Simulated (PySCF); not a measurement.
# AsF3: fields and orbitals

Aim: take AsF3 and analyse its density (charges, bond critical points, surface potential), see where an electron leaves and enters and measure its response to a uniform field.

Program: PySCF 2.14.0. Level of theory: levels as typed in each script, gas phase, geometry from GFN2-xTB. These are calculated values, not measurements.

### Step 1. Starting geometry

SMILES `F[As](F)F`, 4 atoms, charge 0, spin multiplicity 1.

Bond lengths: F1–As2 1.720 Å, As2–F3 1.720 Å, As2–F4 1.720 Å. Angles: F1–As2–F3 92.8°, F1–As2–F4 92.8°, F3–As2–F4 92.8°.

Coordinates:

```xyz
4

F    -1.2144   -0.7717   -0.5185
As    0.0000   -0.0001    0.4242
F     1.2756   -0.6656   -0.5185
F    -0.0612    1.4376   -0.5183
```

### Step 2. Density, bond paths and surface potential (PBE0/def2-tzvp)

Contents of input.py:

```python
import numpy as np
from pyscf import gto, scf, dft
from pyscf.scf import atom_ks, atom_hf
from scipy.linalg import block_diag

def solve(mol, dm0=None, hcore=None):
    mf = (dft.UKS if mol.spin else dft.RKS)(mol, xc='pbe0')
    mf.grids.level = 3
    mf = mf.density_fit(auxbasis='def2-universal-jkfit')
    mf.conv_tol, mf.max_cycle = 1e-8, 80
    if hcore is not None:
        mf.get_hcore = lambda *args: hcore
    mf.kernel(dm0)
    if not mf.converged:
        mf = mf.newton().run(mf.mo_coeff, mf.mo_occ, max_cycle=30)
    assert mf.converged, 'SCF not converged'
    return mf

mol = gto.M(atom='''
F     -1.21435    -0.77169    -0.51855
As    -0.00002    -0.00008     0.42418
F      1.27565    -0.66564    -0.51847
F     -0.06120     1.43760    -0.51833
''', basis='def2-tzvp', charge=0, spin=0, verbose=4)
mf = solve(mol)
mf.analyze()
# spherically averaged free atoms, for the promolecule
atm = atom_ks.get_atm_nrks(mol, xc='pbe0')
pro = block_diag(*[(atm[a[0]][2] * atm[a[0]][3]) @ atm[a[0]][2].T for a in mol._atom])
np.savez('result.npz', e=mf.e_tot, c=mf.mo_coeff, occ=mf.mo_occ, eps=mf.mo_energy, pro=pro, dip=mf.dip_moment(verbose=0), s2=mf.spin_square()[0])
```

Command:

```console
> OMP_NUM_THREADS=1 python input.py
```

### Step 4. Removing and adding an electron (PBE0/def2-tzvp)

input.py: that of step 2 with these lines changed.

```diff
@@ -25,3 +25,12 @@
 mf = solve(mol)
-mf.analyze()
+out = dict(e0=mf.e_tot, dm0=mf.make_rdm1(), c=mf.mo_coeff, occ=mf.mo_occ, eps=mf.mo_energy)
+for name, dq, spin in [('cation', 1, 1)]:
+    ion = mol.copy().set(charge=mol.charge + dq, spin=spin).build()
+    mi = solve(ion)
+    if spin and dq > 0 and mol.nao < 130:
+        c, _, stable, _ = mi.stability(return_status=True)
+        if not stable:
+            mi = solve(ion, mi.make_rdm1(c, mi.mo_occ))
+    print(name, 'vertical energy change / eV', (mi.e_tot - mf.e_tot) * 27.211386)
+    out.update({'e_' + name: mi.e_tot, 'dm_' + name: mi.make_rdm1(), 's2_' + name: mi.spin_square()[0], 'eps_' + name: mi.mo_energy, 'occ_' + name: mi.mo_occ})
 # spherically averaged free atoms, for the promolecule
@@ -29,2 +38,2 @@
 pro = block_diag(*[(atm[a[0]][2] * atm[a[0]][3]) @ atm[a[0]][2].T for a in mol._atom])
-np.savez('result.npz', e=mf.e_tot, c=mf.mo_coeff, occ=mf.mo_occ, eps=mf.mo_energy, pro=pro, dip=mf.dip_moment(verbose=0), s2=mf.spin_square()[0])
+np.savez('result.npz', pro=pro, **out)
```

### Step 6. Response to an electric field (PBE0/def2-tzvp)

Contents of input.py:

```python
import numpy as np
from pyscf import gto, scf, dft
from pyscf.scf import atom_ks, atom_hf
from scipy.linalg import block_diag

def solve(mol, dm0=None, hcore=None):
    mf = (dft.UKS if mol.spin else dft.RKS)(mol, xc='pbe0')
    mf.grids.level = 3
    mf = mf.density_fit(auxbasis='def2-universal-jkfit')
    mf.conv_tol, mf.max_cycle = 1e-8, 80
    if hcore is not None:
        mf.get_hcore = lambda *args: hcore
    mf.kernel(dm0)
    if not mf.converged:
        mf = mf.newton().run(mf.mo_coeff, mf.mo_occ, max_cycle=30)
    assert mf.converged, 'SCF not converged'
    return mf

mol = gto.M(atom='''
F     -1.21435    -0.77169    -0.51855
As    -0.00002    -0.00008     0.42418
F      1.27565    -0.66564    -0.51847
F     -0.06120     1.43760    -0.51833
''', basis='def2-tzvp', charge=0, spin=0, verbose=4)
field = np.array([0.004, 0.0, 0.0])  # atomic units
mol.set_common_orig(mol.atom_charges() @ mol.atom_coords() / mol.atom_charges().sum())
mf = solve(mol)
out = dict(dm0=mf.make_rdm1(), d0=mf.dip_moment(unit='AU'), e0=mf.e_tot)
for name, sign in (('p', 1), ('m', -1)):
    h = mf.get_hcore() + sign * np.einsum('x,xij->ij', field, mol.intor('int1e_r'))
    mi = solve(mol, mf.make_rdm1(), h)
    out.update({'dm' + name: mi.make_rdm1(), 'd' + name: mi.dip_moment(unit='AU'), 'e' + name: mi.e_tot})
# spherically averaged free atoms, for the promolecule
atm = atom_ks.get_atm_nrks(mol, xc='pbe0')
pro = block_diag(*[(atm[a[0]][2] * atm[a[0]][3]) @ atm[a[0]][2].T for a in mol._atom])
np.savez('result.npz', pro=pro, **out)
```

(Steps that only read results are left out.)

What does the calculation give? Wanted: dipole moment; HOMO, LUMO; vertical ionisation energy; polarisability along the field.

**Answer**, as computed:

| quantity | value |
| --- | --- |
| dipole moment (PBE0/def2-tzvp) | 2.83 D |
| HOMO, LUMO (PBE0/def2-tzvp) | -10.09, -1.20 eV |
| vertical ionisation energy (PBE0/def2-tzvp) | 12.74 eV |
| polarisability along the field (PBE0/def2-tzvp) | 26.8 bohr³ |

In words: At PBE0/def2-tzvp: The highest Hirshfeld charge is on As2 (+0.60 e), the lowest on F1, F3 and F4 (−0.20 e). Measured dipole moment of AsF3: 2.59 D (NIST CCCBDB Release 22 (SRD 101), experimental dipoles). This calculation gives 2.83 D (+0.24 D). The geometry is from GFN2-xTB, and vibration is left out. The ionisation energy from two SCF runs, 12.74 eV, lies 2.7 eV above −ε(HOMO) = 10.09 eV of the same level, PBE0/def2-tzvp, since self-interaction lifts this functional's HOMO. All values hold at the given geometry, in the gas phase.

**Sources of the measured values.**

Arsenic trifluoride is a pyramidal molecule of C₃ᵥ symmetry. The values below are for the gas and are taken from reference works.

The As–F bond length is given as 1.706 Å [8], as 1.710 Å from electron diffraction and microwave work [7], and, in an older value, as 1.712 ± 0.005 Å [9]. The F–As–F angle is given as 95.8° [5], 95.9°, again from electron diffraction and microwave work [7], and 96.2° [6]. These values span 0.006 Å and 0.4°. A rotational constant of 0.1961011 cm⁻¹ is listed [10]; its size matches B, for rotation about an axis perpendicular to the threefold axis. Arsenic and fluorine each have a single stable isotope, so it refers to one isotopologue.

The vibrational frequencies are 738.5 cm⁻¹ for the symmetric stretch ν₁ (A₁), 336.8 cm⁻¹ for the symmetric bend ν₂ (A₁), 698.8 cm⁻¹ for the degenerate stretch ν₃ (E) and 262.0 cm⁻¹ for the degenerate bend ν₄ (E) [4]. Anharmonicity places observed stretching fundamentals below the harmonic frequencies, here by roughly 1%, which is far more than the last quoted digit.

The electric dipole moment is 2.59 ± 0.05 D [3]. In the ultraviolet photoelectron spectrum the first band, assigned to ionisation from an a₁ orbital, has a vertical energy of 13.00 eV [11].

The enthalpy of formation of the gas from the elements is −187.80 kcal/mol at 298 K and −186.82 kcal/mol at 0 K [2]. An older compilation gives −218.3 kcal/mol at 25 °C [1]; this is about 30 kcal/mol more negative than the usual value, near −188 kcal/mol, and is doubtful. Zero-point energy is greater in the molecule than in the elements from which it forms, so a static reaction energy should be more negative than the 0 K enthalpy, by roughly 2 kcal/mol.

Sources

[1] a printed reference work, on standard heats of formation of inorganic compounds
[2] a printed reference work, on standard thermochemical data for arsenic and barium compounds
[3] a printed reference work, on gas-phase electric dipole moments of inorganic molecules
[4] a printed reference work, on vibrational frequencies of pyramidal inorganic molecules and ions
[5] a printed reference work, on bond angles and electron pair repulsion in molecules
[6] a printed reference work, on shapes of AB3 molecules and bond angles
[7] a printed reference work, on gas-phase structures of small inorganic molecules
[8] a printed reference work, on bond lengths and angles of gas-phase molecules
[9] a printed reference work, on bonding and structure of organoarsenic and organoantimony compounds
[10] a printed reference work, on rotational constants and geometries of four-atomic molecules
[11] a printed reference work, on ultraviolet photoelectron ionization energies of small molecules

NIST CCCBDB Release 22 (SRD 101), experimental dipoles reports, for the gas of AsF3: dipole moment 2.59 D.

Time and hardware: 3 timed runs behind this (inputs of 4 atoms) took 11 to 30 s of wall time each, on one thread of Intel Xeon Platinum 8259CL (Skylake/Cascade Lake). The hosts were shared, so the times are rough.
